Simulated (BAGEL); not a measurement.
# B3LYP/6-31G(d) (density fitting with cc-pvqz-jkfit, spherical functions) run of SO3 (SMILES O=S(=O)=O)

What is the energy change on altering one bond length of SO3 at B3LYP/6-31G* (density fitting with cc-pvqz-jkfit, spherical functions)? 

Program for the calculation: BAGEL 1.2.2.

4 further runs of the same task are left out: 3 that didn't finish, 1 set aside as unsound or not needed.

**What is known from experiment.**

Sulfur trioxide, SO₃, free molecule

The free SO₃ molecule is planar with D₃h symmetry, its three equivalent S–O bonds having strong multiple-bond character and a length of 1.4198 Å from infrared spectroscopy, a compiled value [8]. Removing one oxygen atom to leave SO₂ takes 342.7 kJ/mol in a reference compilation [7]. A static well depth exceeds the zero-kelvin dissociation energy by roughly 14 kJ/mol, the zero-point energy lost when the bond breaks.

For formation of the gas from the elements, reference works give enthalpies of −94.6 kcal/mol at 298.16 K [1], −94.39 kcal/mol at 298.15 K [2] and −395.4 kJ/mol [3]; these agree to within about 1 kJ/mol. The compiled standard molar entropy of the gas is 256.65 J/(mol K) at 298.15 K [4].

The electrons are firmly held, with a compiled first ionisation energy of 12.82 eV [6]. The oxygen atoms are only weakly basic: the compiled proton affinity is 588.3 kJ/mol [5], well below that of water.

The asymmetric stretch ν₃ is represented by an infrared band at 1396 cm⁻¹, assigned to SO₃ in an SO₂-containing mixed ice irradiated with soft X-rays at 50 K [9]. The same table also lists the band for unirradiated ice at 90 K [9], which makes its assignment to an irradiation product uncertain. It belongs in any case to a molecule in ice, and is a poor reference for the free molecule.

Sources

[1] a printed reference work, on thermodynamic properties and molecular dipole moments tables
[2] a printed reference work, on heats and free energies of formation of compounds
[3] a printed reference work, on standard thermodynamic properties of inorganic and organic substances
[4] a printed reference work, on thermochemical data of inorganic oxides and sulfates
[5] a printed reference work, on gas-phase proton affinities of small molecules
[6] a printed reference work, on ionisation energies of gas-phase atoms and small molecules
[7] a printed reference work, on melting points, boiling points and bond dissociation energies
[8] a printed reference work, on gas-phase molecular structures of inorganic molecules
[9] "The effect of broadband soft X-rays in SO2-containing ices: Implication on the photochemistry of ices towards young stellar objects" (2015, arXiv:1509.00237)

This is context; the session makes no direct comparison.

## 1. Starting point

SO3: 4 atoms, total charge 0, spin state singlet. SMILES: `O=S(=O)=O`. The coordinates come from a PBE0-D4/def2-TZVP relaxation.

Bond lengths: O1–S2 1.419 Å, S2–O3 1.419 Å, S2–O4 1.419 Å. Angles: O1–S2–O3 120.0°, O1–S2–O4 120.0°, O3–S2–O4 120.0°.

## 2. A single-point energy at B3LYP/6-31G(d) (density fitting with cc-pvqz-jkfit, spherical functions)

The input, job.json:

```json
{ "bagel": [

{
  "title": "molecule",
  "basis": "6-31gs.json",
  "df_basis": "cc-pvqz-jkfit",
  "angstrom": "true",
  "geometry": [
    { "atom": "O", "xyz": [   -1.121570,   -0.684610,    0.536720 ] },
    { "atom": "S", "xyz": [    0.000010,   -0.000030,   -0.000040 ] },
    { "atom": "O", "xyz": [    1.308940,   -0.327680,    0.440460 ] },
    { "atom": "O", "xyz": [   -0.187380,    1.012320,   -0.977150 ] }
  ]
},
{
  "title": "ks",
  "xc_func": "b3lyp"
},
{
  "title": "print",
  "file": "orbitals.molden",
  "orbitals": "true"
}

]}
```

The basis set 6-31G* is read from a file made from the Basis Set Exchange's data (not shown).

Launch:

```bash
BAGEL_NUM_THREADS=1 BAGEL job.json > job.out
```

Standard output:

```text
* using 1 threads per process

  ===============================================================
  ===============================================================

  *** Geometry ***

  { "atom" : "O", "xyz" : [     -2.119460,     -1.293725,      1.014254 ] },
  { "atom" : "S", "xyz" : [      0.000019,     -0.000057,     -0.000076 ] },
  { "atom" : "O", "xyz" : [      2.473538,     -0.619225,      0.832349 ] },
  { "atom" : "O", "xyz" : [     -0.354097,      1.913008,     -1.846546 ] },

  Number of auxiliary basis functions:      466

  Since a DF basis is specified, we compute 2- and 3-index integrals:
    o Being stored without compression. Storage requirement is 0.013 GB

  Number of basis functions:       60
  Number of electrons      :       40

    * METHOD: MOLECULE                             0.18

  *** Kohn-Sham DFT ***

    * Removing 6482 points whose weight is below 1.00e-10
    * Grid points: 53142

  === Nuclear Repulsion ===
   184.4889543587

       - DIIS with orbital gradients will be used.

  === KS iteration (b3lyp / 6-31gs.json) ===
      0       -578.93014528          0.18399395           0.14
      1       -609.57267023          0.21520951           0.11
      2       -594.95787067          0.22111903           0.10
      3       -621.44225190          0.09437149           0.10
      4       -623.27503095          0.04556293           0.10
      5       -623.60810452          0.02374930           0.10
      6       -623.74502801          0.00281618           0.10
      7       -623.74789884          0.00054056           0.10
      8       -623.74798395          0.00011581           0.10
      9       -623.74798380          0.00011727           0.10
     10       -623.74798777          0.00000288           0.10
     11       -623.74798777          0.00000069           0.10
     12       -623.74798777          0.00000004           0.10
     13       -623.74798777          0.00000002           0.10
     14       -623.74798777          0.00000002           0.10
     15       -623.74798777          0.00000000           0.10
    * SCF iteration converged.

    * Permanent dipole moment:
           (   -0.000036,     0.000060,     0.000083) a.u.

    * METHOD: KS                                   1.83

    * METHOD: PRINT                                0.01

  ===============================================================
```

Run time: 2.1 s. Hardware: 1 thread of Arm Neoverse V1, shared host; peak memory 0.19 GiB.

## 3. The distorted shape at the same level

The input, input.json:

```json
{ "bagel": [

{
  "title": "molecule",
  "basis": "6-31gs.json",
  "df_basis": "cc-pvqz-jkfit",
  "angstrom": "true",
  "geometry": [
    { "atom": "O", "xyz": [   -2.467478,   -1.506113,    1.180838 ] },
    { "atom": "S", "xyz": [    0.000010,   -0.000030,   -0.000040 ] },
    { "atom": "O", "xyz": [    1.308940,   -0.327680,    0.440460 ] },
    { "atom": "O", "xyz": [   -0.187380,    1.012320,   -0.977150 ] }
  ]
},
{ "title": "ks", "xc_func": "b3lyp" },
{ "title": "print", "file": "orbitals.molden", "orbitals": "true" }

]}
```

The basis set 6-31G* is read from a file made from the Basis Set Exchange's data (not shown).

Launch:

```bash
BAGEL_NUM_THREADS=1 BAGEL input.json > input.out
```

Standard output:

```text
* using 1 threads per process

  ===============================================================
  ===============================================================

  *** Geometry ***

  { "atom" : "O", "xyz" : [     -4.662858,     -2.846141,      2.231460 ] },
  { "atom" : "S", "xyz" : [      0.000019,     -0.000057,     -0.000076 ] },
  { "atom" : "O", "xyz" : [      2.473538,     -0.619225,      0.832349 ] },
  { "atom" : "O", "xyz" : [     -0.354097,      1.913008,     -1.846546 ] },

  Number of auxiliary basis functions:      466

  Since a DF basis is specified, we compute 2- and 3-index integrals:
    o Being stored without compression. Storage requirement is 0.013 GB

  Number of basis functions:       60
  Number of electrons      :       40

    * METHOD: MOLECULE                             0.17

  *** Kohn-Sham DFT ***

    * Removing 5134 points whose weight is below 1.00e-10
    * Grid points: 54490

  === Nuclear Repulsion ===
   147.7376012437

       - DIIS with orbital gradients will be used.

  === KS iteration (b3lyp / 6-31gs.json) ===
      0       -581.06158765          0.15480657           0.15
      1       -478.03922860          0.13907656           0.11
      2       -586.29577392          0.16209763           0.10
      3       -599.48796845          0.11278179           0.10
      4       -604.47004154          0.08834412           0.10
      5       -622.71937241          0.04404432           0.10
      6       -614.79681819          0.06267272           0.10
      7       -621.66723040          0.04742667           0.10
      8       -622.51872868          0.03377958           0.10
      9       -623.50117815          0.00922280           0.10
     10       -621.97847988          0.03891378           0.10
     11       -621.99638206          0.03875608           0.10
     12       -623.52196407          0.00560864           0.10
     13       -623.52661006          0.00481505           0.10
     14       -623.53237934          0.00165604           0.10
     15       -623.53276455          0.00151639           0.10
     16       -623.53355677          0.00036109           0.10
     17       -623.53362148          0.00009183           0.10
     18       -623.53362619          0.00004296           0.10
     19       -623.53362857          0.00002069           0.10
     20       -623.53363082          0.00002188           0.10
     21       -623.53363158          0.00002289           0.10
     22       -623.53362890          0.00001712           0.10
     23       -623.53362553          0.00001339           0.10
     24       -623.53362482          0.00000510           0.10
     25       -623.53362484          0.00000125           0.10
     26       -623.53362484          0.00000053           0.10
     27       -623.53362484          0.00000037           0.10
     28       -623.53362484          0.00000048           0.10
     29       -623.53362484          0.00000031           0.10
     30       -623.53362484          0.00000040           0.10
     31       -623.53362484          0.00000028           0.10
     32       -623.53362484          0.00000029           0.10
     33       -623.53362484          0.00000027           0.10
     34       -623.53362484          0.00000024           0.10
     35       -623.53362485          0.00000030           0.10
     36       -623.53362484          0.00000016           0.10
     37       -623.53362484          0.00000015           0.10
     38       -623.53362484          0.00000004           0.10
     39       -623.53362484          0.00000003           0.10
     40       -623.53362484          0.00000002           0.10
     41       -623.53362484          0.00000002           0.10
     42       -623.53362484          0.00000002           0.10
     43       -623.53362484          0.00000002           0.10
     44       -623.53362484          0.00000002           0.10
     45       -623.53362484          0.00000002           0.10
     46       -623.53362484          0.00000002           0.10
     47       -623.53362484          0.00000002           0.10
     48       -623.53362484          0.00000002           0.10
     49       -623.53362484          0.00000002           0.10
     50       -623.53362484          0.00000002           0.10
     51       -623.53362484          0.00000002           0.10
     52       -623.53362484          0.00000002           0.10
     53       -623.53362484          0.00000002           0.10
     54       -623.53362484          0.00000001           0.10
     55       -623.53362484          0.00000001           0.10
     56       -623.53362484          0.00000001           0.10
     57       -623.53362484          0.00000001           0.10
     58       -623.53362484          0.00000001           0.10
     59       -623.53362484          0.00000001           0.10
     60       -623.53362484          0.00000001           0.10
     61       -623.53362484          0.00000001           0.10
     62       -623.53362484          0.00000001           0.10
     63       -623.53362484          0.00000001           0.10
     64       -623.53362484          0.00000001           0.10
     65       -623.53362484          0.00000001           0.10
     66       -623.53362484          0.00000001           0.10
     67       -623.53362484          0.00000001           0.10
    * SCF iteration converged.

    * Permanent dipole moment:
           (    0.563027,     0.343731,    -0.269402) a.u.

    * METHOD: KS                                   7.13

    * METHOD: PRINT                                0.01

  ===============================================================
```

It took 7.5 s on 1 thread of Arm Neoverse V1, shared host; peak memory 0.2 GiB.

## 4. Summary of results

Level: B3LYP/6-31G* (density fitting with cc-pvqz-jkfit, spherical functions).

| quantity | value |
| --- | --- |
| first shape: total energy | -623.74799 Eh |
| first shape: dipole moment | 0.00 D |
| first shape: HOMO energy | -9.41 eV |
| first shape: LUMO energy | -2.46 eV |
| first shape: HOMO–LUMO gap | 6.95 eV |
| distorted shape: total energy | -623.53362 Eh |
| distorted shape: dipole moment | 1.81 D |
| distorted shape: HOMO energy | -8.69 eV |
| distorted shape: LUMO energy | -8.01 eV |
| distorted shape: HOMO–LUMO gap | 0.68 eV |
| energy change with the O1–S2 bond stretched from 1.419 to 3.123 Å | 5.833 eV |

What this shows: One bond (distorted shape) is far stretched, which a spin-restricted single reference describes badly; a broken-symmetry solution may lie lower. With the O1–S2 bond stretched from 1.419 to 3.123 Å the energy rises by 5.83 eV (563 kJ/mol). The first shape isn't relaxed at this level, so the change isn't measured from a minimum. A restricted reference can't describe the breaking bond well at this length.
